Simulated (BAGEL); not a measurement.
# BH (SMILES [BH]) at HF/6-31G(d) (density fitting with qzvpp-jkfit, spherical functions)

Aim: the vertical electron affinity of BH at HF/6-31G* (density fitting with qzvpp-jkfit, spherical functions), from 2 runs. 

Program for the calculation: BAGEL 1.2.2.

3 further runs of the same task are left out: 3 set aside as unsound or not needed.

**What is known from experiment.**

The sharpest test is rotational. For ¹¹BH in its ground state, X¹Σ⁺ (v=0), the J=1–0 transition lies at 708309.211 MHz with hyperfine structure removed, uncertain by 9 kHz [5]. It was measured by millimetre-wave spectroscopy with fluorescence detection, in a supersonic beam made by photodissociating diborane in argon [5]. The frequency is close to 2B₀, not B₀ itself.

The same work gives ground-state ¹¹B constants: a quadrupole coupling eq₀Q of −6.43 ± 0.05 MHz and a nuclear spin-rotation constant of 0.410 ± 0.005 MHz [5]. Both test a calculation to about 1%.

Constants for the excited A¹Π (v=0) state come from fitting six components to the optical R(0) line [5] and are much coarser. The ¹¹B quadrupole couplings are eq₀Q = 30 ± 6 MHz and eq₂Q = −27 ± 6 MHz [5], good only for a rough comparison, and the sign and size of eq₂Q depend on the convention used to define it. The nuclear spin–electron orbital constants are 108 ± 11 MHz for ¹¹B and 36 ± 5 MHz for ¹H [5].

Reference works give a bond length of 1.232 Å [4] or 1.233 Å [6], and a harmonic frequency ωₑ of 2366.9 cm⁻¹ [4]. The latter compares directly with a computed harmonic frequency, not with an observed fundamental.

The compiled thermochemistry is looser. The standard enthalpy of formation of the gas is given as 443 ± 8 kJ/mol [1]; an older figure is 449.61 kJ/mol at 298 K [2, 3], with 446.4 kJ/mol at 0 K [3]. The older 298 K figure falls within the uncertainty of the first, so these values cannot separate methods that differ by a few kJ/mol.

The compiled bond enthalpy at 298 K is 79 ± 1 kcal/mol [7], and the atomization energy is 79.1 kcal/mol [8]. Both are old and appear low, since later work gives about 82 kcal/mol.

Zero-point motion, absent from a static calculation, lowers the dissociation energy by roughly 3 kcal/mol and the rotational frequency by roughly 2%.

Sources

[1] a printed reference work, on thermochemical and electrochemical data tables
[2] a printed reference work, on thermochemical data of aluminium and boron compounds
[3] a printed reference work, on gas-phase heats of formation of small molecules
[4] a printed reference work, on ab initio calculations of small molecule properties
[5] "Vibrational branching ratios and hyperfine structure of $^{11}$BH and its suitability for laser cooling" (2014, arXiv:1404.6174)
[6] a printed reference work, on bond force constants and lengths of diatomic molecules
[7] a printed reference work, on ionic radii and diatomic bond strengths tables
[8] a printed reference work, on bond energies and atomization of binary compounds

The runs below aren't set against these values.

### 1 Starting point

BH: 2 atoms, total charge 0, spin state singlet. SMILES: `[BH]`. The bond length is the measured one.

Bond lengths: B1–H2 1.232 Å.

### 2 A single-point energy at HF/6-31G(d) (density fitting with qzvpp-jkfit, spherical functions)

The input, input.json:

```json
{ "bagel": [

{
  "title": "molecule",
  "basis": "6-31gs.json",
  "df_basis": "qzvpp-jkfit",
  "angstrom": true,
  "geometry": [
    { "atom": "B", "xyz": [    0.000000,    0.000000,    0.000000 ] },
    { "atom": "H", "xyz": [    0.000000,    0.000000,    1.232400 ] }
  ]
},
{
  "title": "hf"
},
{
  "title": "print",
  "file": "orbitals.molden",
  "orbitals": true
}

]}
```

The basis set 6-31G* is read from a file made from the Basis Set Exchange's data (not shown).

Started as:

```bash
BAGEL_NUM_THREADS=1 BAGEL input.json > input.out
```

What it wrote:

```text
* using 1 threads per process

  ===============================================================
  ===============================================================

  *** Geometry ***

  { "atom" : "B", "xyz" : [      0.000000,      0.000000,      0.000000 ] },
  { "atom" : "H", "xyz" : [      0.000000,      0.000000,      2.328898 ] },

  Number of auxiliary basis functions:       93

  Since a DF basis is specified, we compute 2- and 3-index integrals:
    o Being stored without compression. Storage requirement is 0.000 GB

  Number of basis functions:       16
  Number of electrons      :        6

    * METHOD: MOLECULE                             0.01

  *** RHF ***

  === Nuclear Repulsion ===
     2.1469377259

      * DIIS with orbital gradients will be used.

  === RHF iteration (6-31gs.json) ===
      0        -25.10676045          0.01239802           0.00
      1        -25.11664183          0.00383005           0.00
      2        -25.11795773          0.00037169           0.00
      3        -25.11797964          0.00006235           0.00
      4        -25.11798034          0.00000442           0.00
      5        -25.11798034          0.00000029           0.00
      6        -25.11798034          0.00000004           0.00
      7        -25.11798034          0.00000000           0.00
    * SCF iteration converged.

    * Permanent dipole moment:
           (    0.000000,     0.000000,    -0.578163) a.u.

    * METHOD: HF                                   0.02

    * METHOD: PRINT                                0.00

  ===============================================================
```

It took 0.16 s on 1 thread of Arm Neoverse V1, shared host.

### 3 The doublet anion at the same level

The input, input.json:

```json
{ "bagel": [

{
  "title": "molecule",
  "basis": "6-31gs.json",
  "df_basis": "qzvpp-jkfit",
  "angstrom": true,
  "geometry": [
    { "atom": "B", "xyz": [       0.000000,       0.000000,       0.000000 ] },
    { "atom": "H", "xyz": [       0.000000,       0.000000,       1.232400 ] }
  ]
},

{
  "title": "uhf",
  "charge": -1,
  "nopen": 1
},

{
  "title": "print",
  "file": "orbitals.molden",
  "orbitals": true
}

]}
```

The basis set 6-31G* is read from a file made from the Basis Set Exchange's data (not shown).

Started as:

```bash
BAGEL_NUM_THREADS=1 BAGEL input.json > input.out
```

What it wrote:

```text
* using 1 threads per process

  ===============================================================
  ===============================================================

  *** Geometry ***

  { "atom" : "B", "xyz" : [      0.000000,      0.000000,      0.000000 ] },
  { "atom" : "H", "xyz" : [      0.000000,      0.000000,      2.328898 ] },

  Number of auxiliary basis functions:       93

  Since a DF basis is specified, we compute 2- and 3-index integrals:
    o Being stored without compression. Storage requirement is 0.000 GB

  Number of basis functions:       16
  Number of electrons      :        6

    * METHOD: MOLECULE                             0.01

  *** Open-shell HF ***

  === Nuclear Repulsion ===
     2.1469377259

      * DIIS with orbital gradients will be used.

  === UHF iteration (6-31gs.json) ===
      0        -25.03094357          0.03135614           0.00
      1        -25.05771564          0.00682759           0.00
      2        -25.05910452          0.00214401           0.00
      3        -25.05936274          0.00035904           0.00
      4        -25.05938545          0.00009678           0.00
      5        -25.05938979          0.00002587           0.00
      6        -25.05939040          0.00000506           0.00
      7        -25.05939046          0.00000180           0.00
      8        -25.05939047          0.00000062           0.00
      9        -25.05939048          0.00000024           0.00
     10        -25.05939048          0.00000004           0.00
     11        -25.05939048          0.00000001           0.00
     12        -25.05939048          0.00000000           0.00
    * SCF iteration converged.

    * S^2 (UHF) is 0.7583

    * Permanent dipole moment:
           (    0.000000,     0.000000,    -0.746671) a.u.

    * METHOD: UHF                                  0.03

    * METHOD: PRINT                                0.00

  ===============================================================
```

It took 0.16 s on 1 thread of Arm Neoverse V1, shared host.

### 4 What came out

Level: HF/6-31G* (density fitting with qzvpp-jkfit, spherical functions).

| quantity | value |
| --- | --- |
| singlet BH: total energy | -25.11798 Eh |
| singlet BH: dipole moment | 1.47 D |
| singlet BH: HOMO energy | -9.17 eV |
| singlet BH: LUMO energy | 2.24 eV |
| singlet BH: HOMO–LUMO gap | 11.41 eV |
| doublet anion: total energy | -25.05939 Eh |
| doublet anion: ⟨S²⟩ | 0.758 |
| vertical electron affinity (to the doublet anion) | -1.594 eV |

**Reading.** The anion lies 1.59 eV (154 kJ/mol) above the neutral: the electron isn't bound at this level, and such a value depends on the basis. Without diffuse functions anions come out too high. Hartree–Fock misses the correlation that binds many anions.
